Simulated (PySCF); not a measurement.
**CH3 (methyl radical) at UCCSDT/6-31G**

What is the vertical ionisation energy of CH3 (methyl radical) at UCCSDT/6-31G? Input form: a Python script.

Program for the calculation: PySCF 2.14.0.

8 further runs of the same task are left out: 8 set aside as unsound or not needed.

**Experimental background.**

The values concern the free radical, except for two hyperfine splittings taken in condensed surroundings.

The adiabatic ionisation energy from ZEKE photoelectron spectroscopy of the gas-phase radical is 9.8380 ± 0.0004 eV, as compiled in [4]. Other reference works give 9.843 eV [5] and 9.84 eV [6] for the first ionisation energy.

The compiled electron affinity is 0.08 ± 0.03 eV [1]. Photoelectron imaging at 3.5 eV of a fragment from photodissociated pyruvate anions gave an adiabatic value of about 0.1 eV; the fragment was identified as CH₃⁻ with the help of a molecular dynamics simulation [2]. This is a consistency check rather than a finer measurement.

The compiled enthalpy of formation at 298 K is 145.7 kJ/mol [7] or 146.7 kJ/mol [8], and a standard value of 145.7 kJ/mol also appears in [9]. At 0 K it is 150.0 kJ/mol [8], the more direct counterpart of a calculation without thermal terms. At 298.16 K the gas has a compiled heat capacity Cp of 9.25 cal/(mol K) and an entropy of 46.38 cal/(mol K) [3].

The compiled H₂C–H dissociation energy is 462 kJ/mol [5], which matches a bond enthalpy near 298 K. A static well depth lies higher by roughly 30 kJ/mol, mainly because the radical loses zero-point energy when the bond breaks.

The radical is planar, with H–C–H angles of 120° [11]. Compiled C–H lengths are 1.074 Å [5], 1.079 Å [11] and 1.091 Å [10]. The last is unusually long against the accepted length of about 1.08 Å, and the other two are not a test at the level of a few thousandths of an ångström.

The isotropic ¹³C coupling, measured by EPR in liquid solution, is 3.85 mT as compiled in [13]. Out-of-plane vibration mixes carbon s character into the singly occupied orbital, so a calculation at the fixed planar geometry should fall below this value.

For CD₃, made by 248 nm photolysis of CD₃CN in a frozen ionic liquid at 50 K, the line separation is 3.3 G, against a quoted literature value of 3.4 G; the lines overlap the signal of another radical [12]. A calculated proton coupling must be divided by about 6.5 before its magnitude is compared.

Sources

[1] a printed reference work, on electron affinities of molecules and radicals
[2] "Photochemistry of the pyruvate anion produces CO2, CO, CH3–, CH3, and a low energy electron" (2022, doi:10.1038/s41467-022-28582-4)
[3] a printed reference work, on ab initio thermochemistry of hydrogen abstraction reactions
[4] a printed reference work, on photoelectron spectroscopy and thermochemistry of reactive organic molecules
[5] a printed reference work, on structure and properties of AH3 type molecules
[6] a printed reference work, on gas-phase proton affinities and ionisation energies
[7] a printed reference work, on hydrocarbon photochemistry in outer planet atmospheres
[8] a printed reference work, on gas-phase enthalpies of formation of atmospheric species
[9] a printed reference work, on standard thermodynamic properties of chemical substances
[10] a printed reference work, on fitting interatomic potentials for hydrocarbons
[11] a printed reference work, on INDO calculated versus experimental small molecule geometries
[12] "EPR Study of Radicals in Irradiated Ionic Liquids and Implications for the Radiation Stability of Ionic Liquid-Based Extraction Systems" (2007, arXiv:physics/0703027)
[13] a printed reference work, on EPR hyperfine couplings of sigma-type organic radicals

The runs below aren't set against these values.

## (1) The structure to begin with

The species is CH3 (4 atoms), meant as a doublet with charge 0. SMILES: `[CH3]`. The shape is that of a PBE0-D4/def2-TZVP optimisation.

Bond lengths: C1–H2 1.080 Å, C1–H3 1.080 Å, C1–H4 1.080 Å. Angles: H2–C1–H3 120.0°, H2–C1–H4 120.0°, H3–C1–H4 120.0°.

## (2) A single-point energy at UCCSDT/6-31G

Contents of job.py:

```python
from pyscf import gto, cc

system = gto.M(
    atom='''
C      0.000000     0.000000     0.000000
H      0.091200     0.901900     0.587200
H     -0.883200    -0.167600    -0.598700
H      0.792000    -0.734300     0.011400
''',
    spin=1,
    charge=0,
    max_memory=1860,
    verbose=3,
    basis='6-31g',
)

calc0 = system.UHF()
calc0.conv_tol = 1e-10
calc0.kernel()
if not calc0.converged:
    calc0 = calc0.newton().run(calc0.mo_coeff, calc0.mo_occ)

mycc = cc.CCSDT(calc0, frozen=1)
mycc.kernel()
etot = mycc.e_tot
print('E(%s) = %.9f' % ('CCSDT', etot))
```

Run with:

```bash
$ OMP_NUM_THREADS=1 python job.py
```

The program printed:

```text
converged SCF energy = -39.5465112858145  <S^2> = 0.76199658  2S+1 = 2.0119608
_make_eris_incore_UCCSDT

WARN: A large `blksize_v_aaa` is being used, which may cause large memory consumption
      for storing contraction intermediates. If memory is sufficient, consider using
      `pyscf.cc.uccsdt_highm.UCCSDT` instead.

WARN: A large `blksize_v_aab` is being used, which may cause large memory consumption
      for storing contraction intermediates. If memory is sufficient, consider using
      `pyscf.cc.uccsdt_highm.UCCSDT` instead.

UCCSDT converged
E(UCCSDT) = -39.64142527379475   E_corr = -0.09491398798021614
E_corr(same-spin) = -0.0124377819502278
E_corr(oppo-spin) = -0.0824762060299883
E(CCSDT) = -39.641425274
```

It took 1.6 s on 1 thread of Arm Neoverse V1, shared host; peak memory 0.12 GiB.

## (3) The singlet cation, same level

Contents of mol.xyz:

```xyz
4

C      0.000000     0.000000     0.000000
H      0.091200     0.901900     0.587200
H     -0.883200    -0.167600    -0.598700
H      0.792000    -0.734300     0.011400
```

Contents of input.py:

```python
from pyscf import gto, cc

mol = gto.Mole()
mol.atom = 'mol.xyz'
mol.max_memory = 1860
mol.charge = 1
mol.spin = 0
mol.basis = '6-31g'
mol.verbose = 3
mol.build()

calc0 = mol.RHF()
calc0.conv_tol = 1e-10
calc0.kernel()
if not calc0.converged:
    calc0 = calc0.newton().run(calc0.mo_coeff, calc0.mo_occ)

mycc = cc.CCSDT(calc0, frozen=1)
mycc.kernel()
energy = mycc.e_tot
print('E = %.10f Eh' % energy)
```

Run with:

```bash
$ OMP_NUM_THREADS=1 python input.py
```

The program printed:

```text
converged SCF energy = -39.2161955950445
_make_eris_incore_RCCSDT

WARN: A large `blksize` is being used, which may cause large memory consumption
      for storing contraction intermediates. If memory is sufficient, consider using
      `pyscf.cc.rccsdt_highm.RCCSDT` instead.

WARN: A large `blksize_oovv` is being used, which may cause large memory consumption
      for storing contraction intermediates. If memory is sufficient, consider using
      `pyscf.cc.rccsdt_highm.RCCSDT` instead.

WARN: A large `blksize_oooo` is being used, which may cause large memory consumption
      for storing contraction intermediates. If memory is sufficient, consider using
      `pyscf.cc.rccsdt_highm.RCCSDT` instead.

RCCSDT converged
E(RCCSDT) = -39.29929617585304   E_corr = -0.0831005808085257
E_corr(same-spin) = -0.0076340517601079
E_corr(oppo-spin) = -0.0754665290484178
E = -39.2992961759 Eh
```

Wall time 0.88 s (1 thread of Arm Neoverse V1, shared host); peak memory 0.12 GiB.

## (4) What came out

At UCCSDT/6-31G, 1 core orbital frozen:

| quantity | value |
| --- | --- |
| doublet CH3: total energy | -39.64143 Eh |
| doublet CH3: dipole moment (Hartree–Fock density) | 0.00 D |
| doublet CH3: HOMO energy (Hartree–Fock orbitals) (highest over α and β) | -10.48 eV |
| doublet CH3: LUMO energy (Hartree–Fock orbitals) (lowest over α and β) | 4.16 eV |
| doublet CH3: correlation energy (1 core orbital frozen) | -94.9 mEh |
| doublet CH3: ⟨S²⟩ of the reference determinant | 0.762 |
| doublet CH3: T1 diagnostic | 0.006 |
| singlet cation: total energy | -39.29930 Eh |
| singlet cation: HOMO energy (Hartree–Fock orbitals) | -25.99 eV |
| singlet cation: LUMO energy (Hartree–Fock orbitals) | -7.70 eV |
| singlet cation: HOMO–LUMO gap (Hartree–Fock orbitals) | 18.29 eV |
| singlet cation: correlation energy (1 core orbital frozen) | -83.1 mEh |
| singlet cation: T1 diagnostic | 0.004 |
| vertical ionisation energy (to the singlet cation) | 9.310 eV |

What this shows: The vertical ionisation energy comes to 9.31 eV (898 kJ/mol). Mulliken charges (doublet CH3) of the mean-field density run from -0.46 on C1 to +0.15 on H2; they depend strongly on the basis.
